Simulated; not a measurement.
**Ge: single point**

The task, for Ge: 2 runs in a chain (single point).

Program: an electronic-structure code. Level of theory: DFT PBE, scalar-relativistic, plane waves, PAW, and further levels as typed in the inputs. These are calculated values, not measurements.

**What was measured.**

The values are for bulk germanium in the cubic diamond structure (Fd-3m); all but the Raman line are taken from reference works and serve as general guides rather than fine tests. The room-temperature lattice constant is 0.5658 nm [5] and the density at 298 K is 5.3234 g/cm³ [6]; the two agree to within 0.1%. At room temperature the linear thermal expansion coefficient is 5.8 × 10⁻⁶ /K and the specific heat is 0.31 J/(g K) [7]. The room-temperature elastic constants are C11 = 1.289, C12 = 0.483 and C44 = 0.671, in units of 10¹² dyn/cm² [3]. Coherent inelastic neutron scattering at room temperature puts the zone-centre optical phonon at 9.02 ± 0.02 THz [1]. Micro-Raman scattering with 488 nm excitation gives 301 cm⁻¹ for the same mode in a bulk reference sample [8], which agrees within the neutron uncertainty. At X the neutron frequencies are 2.38 ± 0.02 THz (TA), 7.14 ± 0.02 THz (the degenerate LA/LO mode) and 8.17 ± 0.03 THz (TO) [1]. At L they are 1.87 ± 0.02 THz (TA), 6.63 ± 0.04 THz (LA), 7.27 ± 0.02 THz (the optical mode of L1 symmetry) and 8.55 ± 0.03 THz (TO) [1].

The fundamental gap is indirect, from Γ8 to L6, and magnetotransmission at 1.5 K gives 0.744 ± 0.001 eV [4]. The 1S indirect exciton, measured at 2.1 and 5.1 K, lies at 0.74046 ± 0.00003 eV [4], lower by the exciton binding energy of roughly 4 meV, so it is not itself the band gap. The direct gap at Γ, from magnetoabsorption, is 0.898 ± 0.001 eV at 1.5 K and 0.805 ± 0.001 eV at 293 K [4], a fall of 0.093 eV on warming. Electroreflectance at 10 K gives a valence-band spin-orbit splitting of 0.297 eV [4]. A static calculation without spin-orbit coupling misses the rise of the valence-band top by a third of this splitting, about 0.1 eV, as well as the zero-point lowering of the gaps, and both omissions make its gaps larger. The pressure coefficients are 5 × 10⁻⁶ eV cm²/kgf for the indirect gap and 12 × 10⁻⁶ eV cm²/kgf for the direct gap [9], or about 0.05 and 0.12 eV/GPa. The static dielectric constant at room temperature is 16.0 [7].

Cyclotron and magnetophonon resonance over 30–100 K give electron masses at the L minimum of 0.0807 ± 0.0008 m0 (transverse) and 1.57 ± 0.03 m0 (longitudinal) [2]. At 30 K the electron mass at Γ is 0.0380 ± 0.0005 m0 from piezomagnetoreflectance, and the split-off hole mass is 0.095 ± 0.007 m0 from piezomagnetoabsorption [2]. Cyclotron resonance at 4 K, with the field along [100], [110] and [111] in turn, gives heavy-hole masses of 0.284 ± 0.001, 0.352 ± 0.004 and 0.376 ± 0.001 m0, and light-hole masses of 0.0438 ± 0.0003, 0.0430 ± 0.0003 and 0.0426 ± 0.0002 m0 [2]. These hole masses describe orbits around the field direction, not the band curvature along it.

Sources

[1] a printed reference work, on heat capacities and phonon frequencies of group IV semiconductors
[2] a printed reference work, on effective masses and transport in group IV semiconductors
[3] a printed reference work, on silicon and semiconductor properties for mechanical sensors
[4] a printed reference work, on band gaps and excitons of Group IV semiconductors
[5] a printed reference work, on introduction to compound semiconductors and their properties
[6] a printed reference work, on unit conversions and silicon and germanium properties
[7] a printed reference work, on semiconductor property tables for germanium, silicon, gallium arsenide
[8] "Defect-free high Sn-content GeSn on insulator grown by rapid melting growth" (2016, doi:10.1038/srep38386)
[9] a printed reference work, on pressure dependence of semiconductor energy gaps

Compared below:

“Temperature-dependent photoluminescence in Ge: experiment and theory”, 2020, arxiv:2003.00143 reports, for a bulk crystal of Ge at 0 K: band gap 0.744 eV (indirect).

The runs below are set against these values where they give the same quantity.

**1. Starting point**

It takes space group Fd-3m (No. 227, cubic). Conventional cell: a = 5.658 Å, b = 5.658 Å, c = 5.658 Å, α = 90.00°, β = 90.00°, γ = 90.00°. Ge (site symmetry -43m) has 4 Ge at 2.45 Å as nearest neighbours.

Coordinates:

```cif
data_structure
_symmetry_space_group_name_H-M 'P 1'
_symmetry_Int_Tables_number 1
_cell_length_a 4.0008
_cell_length_b 4.0008
_cell_length_c 5.6580
_cell_angle_alpha 90.000
_cell_angle_beta 90.000
_cell_angle_gamma 90.000
_cell_volume 90.56
loop_
_atom_site_label
_atom_site_type_symbol
_atom_site_fract_x
_atom_site_fract_y
_atom_site_fract_z
_atom_site_occupancy
Ge1 Ge 0.00000 0.00000 0.00000 1
Ge2 Ge 0.50000 0.00000 0.25000 1
Ge3 Ge 0.50000 0.50000 0.50000 1
Ge4 Ge 0.00000 0.50000 0.75000 1
```

**2. Single point: Ge, no spin**

Input file input.yaml:

```yaml
crystal:
  lattice:
    - [4.000810168, 0.0, 0.0]
    - [0.0, 4.000810168, 0.0]
    - [0.0, 0.0, 5.658]
  atoms:
    - { symbol: Ge, position: [0.0, 0.0, 0.0] }
    - { symbol: Ge, position: [0.5, 0.0, 0.25] }
    - { symbol: Ge, position: [0.5, 0.5, 0.5] }
    - { symbol: Ge, position: [0.0, 0.5, 0.75] }
scf:
  occupations: { method: fixed }
  n_extra_bands: 4
output:
  write_density: true
  write_potential: true
  elf: true
  volumetric_format: npy
kpoints:
  mp_grid: { grid: [8, 8, 6] }
hamiltonian:
  xc: pbe
```

Started as:

```console
$ dft run input.yaml --threads 4 --pin off --max-ram 11264MiB --backend cpu --events-out ev --progress --plain --runs-dir out
```

What it wrote:

```text
Warning: RAYON_NUM_THREADS=4 ignored (pool sized by the plan → 4); use --threads N
scf.n_extra_bands = 4 over 28 filled bands (N_el = 56.0): the run solves 32 bands
Engine: dft, x86_64-unknown-linux-gnu
Pseudopotentials: kind: paw
Pseudopotential: Ge, paw, valence charge 14, recommended cutoff 420 eV (normal), Ge.paw
Functional definition: PBE
  parameter kappa = 0.804
  parameter beta = 0.06672455060314922
  exchange = pbe_x(kappa = kappa, mu = beta*pi^2/3)
  correlation = pbe_c(beta = beta)
Crystal: 4 atoms, lattice volume = 90.565 Å³
Basis set: ecut = 420 eV, 1787 PW (Γ)
Bands: 32, of which v1, the nominal top of the filled ones, is band 28 counted from 1 (27 counted from 0)
Symmetry: 32 space group operations
Space group: Fd-3m (ITA 227), of the structure as read, at distance tolerance 4.5e-5 Å
k-points: 60 of 384
Non-local potential: Ge, projectors of the file, l = 0: 2, l = 1: 2, l = 2: 3, l = 3: 1
PAW form: soft (Blöchl's): semilocal exchange-correlation on the pseudo side does not see the compensation charge
PAW one-centre angular grid: Ge, 590 points (default); XC on 64 Gauss nodes
Initial density: superposition of atomic densities (neutral atoms: chi_scale 0, normalization atom), corrected by the library's trained network
Initial wavefunctions: pseudopotential atomic-orbital guess
Functional: x = pbe(κ = 0.804, μ = 0.2195149727645171), c = pbe(β = 0.06672455060314922)
SCF iter   1: F=—  HF=-17179.875482 eV  |F-HF|=—  |Δ(HF+E_count)|=         —  Δρ=1.23e-3  dr2=1.42e-3  ethr=1.77e-3  ⟨swp⟩=4.9  Hψ=6386  notcnv=0  defer=92
preconditioner: auto → Resta (q_TF=auto, 2.518 Å⁻¹)  ε∞=2.8  [insulator: Δε(μ)=0.032 eV  Ē_g=21.822 eV  n_scr=28 (ndim 8)  ℏωp=29.2 eV  f_vac=0.076  ε∞_Penn≈2.8]
SCF iter   2: F=—  HF=-17179.873946 eV  |F-HF|=—  |Δ(HF+E_count)|=   1.54e-3  Δρ=9.23e-4  dr2=7.01e-4  ethr=2.53e-6  ⟨swp⟩=2.0  Hψ=4210  notcnv=0  defer=110
SCF iter   3: F=—  HF=-17179.873912 eV  |F-HF|=—  |Δ(HF+E_count)|=   3.39e-5  Δρ=4.58e-4  dr2=2.39e-4  ethr=1.25e-6  ⟨swp⟩=2.0  Hψ=3560  notcnv=0  defer=91
SCF iter   4: F=—  HF=-17179.874049 eV  |F-HF|=—  |Δ(HF+E_count)|=   1.37e-4  Δρ=2.21e-4  dr2=5.24e-5  ethr=4.27e-7  ⟨swp⟩=2.0  Hψ=2475  notcnv=0  defer=68
SCF iter   5: F=—  HF=-17179.874069 eV  |F-HF|=—  |Δ(HF+E_count)|=   2.04e-5  Δρ=1.13e-4  dr2=7.13e-6  ethr=9.35e-8  ⟨swp⟩=2.0  Hψ=2400  notcnv=0
SCF iter   6: F=-17179.874067 eV  HF=-17179.874067 eV  |F-HF|=7.57e-10  |Δ(HF+E_count)|=   1.93e-6  Δρ=7.59e-6  dr2=4.89e-8  ethr=1.79e-10  ⟨swp⟩=3.2  Hψ=7156  notcnv=0
SCF 1 converged in 6 iterations: F = -17179.874067 eV  dr2 = 4.89e-8
SCF converged after 6 iterations
Free energy (F): -17179.874067 eV
Harris-Foulkes:  -17179.874067 eV  (|F-HF|=7.57e-10)
Internal energy: -17179.874067 eV  (E = F + TS)
E sigma→0 (E₀):  -17179.874067 eV
Fermi energy:    8.575438 eV
--- Per-component energies (eV) ---
  E_band       = -596.780446
  E_kinetic    = 446.435379
  E_local      = -9882.106108  (includes V_loc(G=0)·N_el)
  E_nonlocal   = 1674.447636
  E_hartree    = 4337.708968
  E_xc         = -302.586711
  E_vxc        = -258.858257  (∫ρ·V_xc dr)
  E_paw        = -8079.676226  (= ΣΔE_a)
  E_vpaw       = -1252.112098  (= ΣTr[D̂ρ^β])
  E_aug_tail   = 0.001436  (compensation charges beyond the density's cutoff)
  E_ewald      = -5374.098442
  E_smearing   = -0.000000  (= −TS)
  E_closure    = 0.000000  (closes the sum)
  Σ components = -17179.874067   (vs F -17179.874067, Δ=0.00e0)
--- Band table (eV; the first three rows and the last of 60) ---
  k-point 0: bands = ["-16.2613", "-16.2613", "-16.2274", "-16.2274", "-16.2266", "-16.1921", "-16.1909", "-16.1755", "-16.1755", "-16.0759", "-16.0759", "-16.0190", "-16.0190", "-15.9802", "-15.9802", "-15.9794", "-15.9675", "-15.9664", "-15.9256", "-15.9256", "-4.1975", "-0.3107", "-0.3107", "5.5019", "5.5019", "8.5751", "8.5754", "8.5754", "8.6039", "9.3263", "9.3263", "11.1244"]
  k-point 1: bands = ["-16.2593", "-16.2593", "-16.2315", "-16.2300", "-16.2300", "-16.2028", "-16.1869", "-16.1799", "-16.1423", "-16.1051", "-16.0523", "-16.0471", "-15.9994", "-15.9902", "-15.9762", "-15.9762", "-15.9700", "-15.9563", "-15.9290", "-15.9290", "-4.0841", "-1.4515", "0.9770", "5.6203", "5.6203", "6.9835", "8.1068", "8.1068", "9.1395", "9.8042", "10.1436", "10.7896"]
  k-point 2: bands = ["-16.2537", "-16.2537", "-16.2369", "-16.2369", "-16.2361", "-16.2224", "-16.1752", "-16.1540", "-16.1327", "-16.1053", "-16.0875", "-16.0309", "-16.0205", "-15.9808", "-15.9680", "-15.9655", "-15.9655", "-15.9503", "-15.9384", "-15.9384", "-3.7456", "-2.4173", "2.3784", "5.4010", "5.9711", "5.9711", "7.2866", "7.2866", "9.2355", "10.1529", "10.5398", "11.3156"]
  k-point 59: bands = ["-16.2747", "-16.2747", "-16.2747", "-16.2747", "-16.1334", "-16.1334", "-16.1334", "-16.1334", "-16.0837", "-16.0837", "-16.0837", "-16.0837", "-16.0525", "-16.0525", "-16.0525", "-16.0525", "-15.9130", "-15.9130", "-15.9130", "-15.9130", "-0.2130", "-0.2130", "-0.2130", "-0.2130", "4.6732", "4.6732", "4.6732", "4.6732", "12.8962", "12.8962", "12.8962", "12.8962"]
```

It took 1.6 s on 4 threads of Intel Xeon 6975P-C (Granite Rapids), shared host; peak memory 0.46 GiB.

Axes a, b and c in the maps are those of this run's conventional cell (a, b, c = 5.658, 5.658, 5.658 Å).

Density in a lattice plane of the grid's cell (edges 5.66 and 5.66 Å, at 0.000 of the third edge), which holds Ge.

Ten even steps from '0' (0.00 e/Å³) to '9' (56.69 e/Å³):
```
420000000000000000000002
000000000000000000000000
000000000000000000000000
000000000000000000000000
000000000000000000000000
000000000000000000000000
000000000000000000000000
000000000000000000000000
000000000002420000000000
000000000015951000000000
000000000002420000000000
000000000000000000000000
000000000000000000000000
000000000000000000000000
000000000000000000000000
000000000000000000000000
000000000000000000000000
000000000000000000000000
420000000000000000000002
951000000000000000000015
```
Columns run along the first of these edges and rows up along the second, over one cell in 24 and 20 even steps from the bottom left corner. Atoms in the plane (fractional): Ge at (0.00, 0.00), Ge at (0.50, 0.50).

ELF in the same plane.

Ten even steps from ' ' (0.01) to '@' (0.58):
```
    ::++##%%**==..              ..==**%%##++::  
::--++##%%@@##==::..          ..::==##@@%%##++--
****##%%@@@@##++--::..........::--++##@@@@%%##**
##%%%%@@@@%%**++++==----------==++++**%%@@@@%%%%
****######******######******######******######**
------==++++**%%@@@@%%%%##%%%%@@@@%%**++++==----
......::--++##@@@@%%##******##%%@@@@##++--::....
      ..::==##@@%%##++--::--++##%%@@##==::..    
        ..==**%%##++::      ::++##%%**==..      
        ..--**##**++..      ..++**##**--..      
        ..==**%%##++::      ::++##%%**==..      
      ..::==##@@%%##++--::--++##%%@@##==::..    
......::--++##@@@@%%##******##%%@@@@##++--::....
------==++++**%%@@@@%%%%##%%%%@@@@%%**++++==----
****######******######******######******######**
##%%%%@@@@%%**++++==----------==++++**%%@@@@%%%%
****##%%@@@@##++--::..........::--++##@@@@%%##**
::--++##%%@@##==::..          ..::==##@@%%##++--
    ::++##%%**==..              ..==**%%##++::  
++  ..++**##**--..              ..--**##**++..  
```
Columns run along the first of these edges and rows up along the second, over one cell in 24 and 20 even steps from the bottom left corner. Atoms in the plane (fractional): Ge at (0.00, 0.00), Ge at (0.50, 0.50).

Both are smooth fields of the valence electrons: close to the nuclei they are not physical.

Outside the cores ELF peaks at 0.77 on the Ge–Ge line, 1.2 Å from Ge.

(Continued in part 2 of 2.)
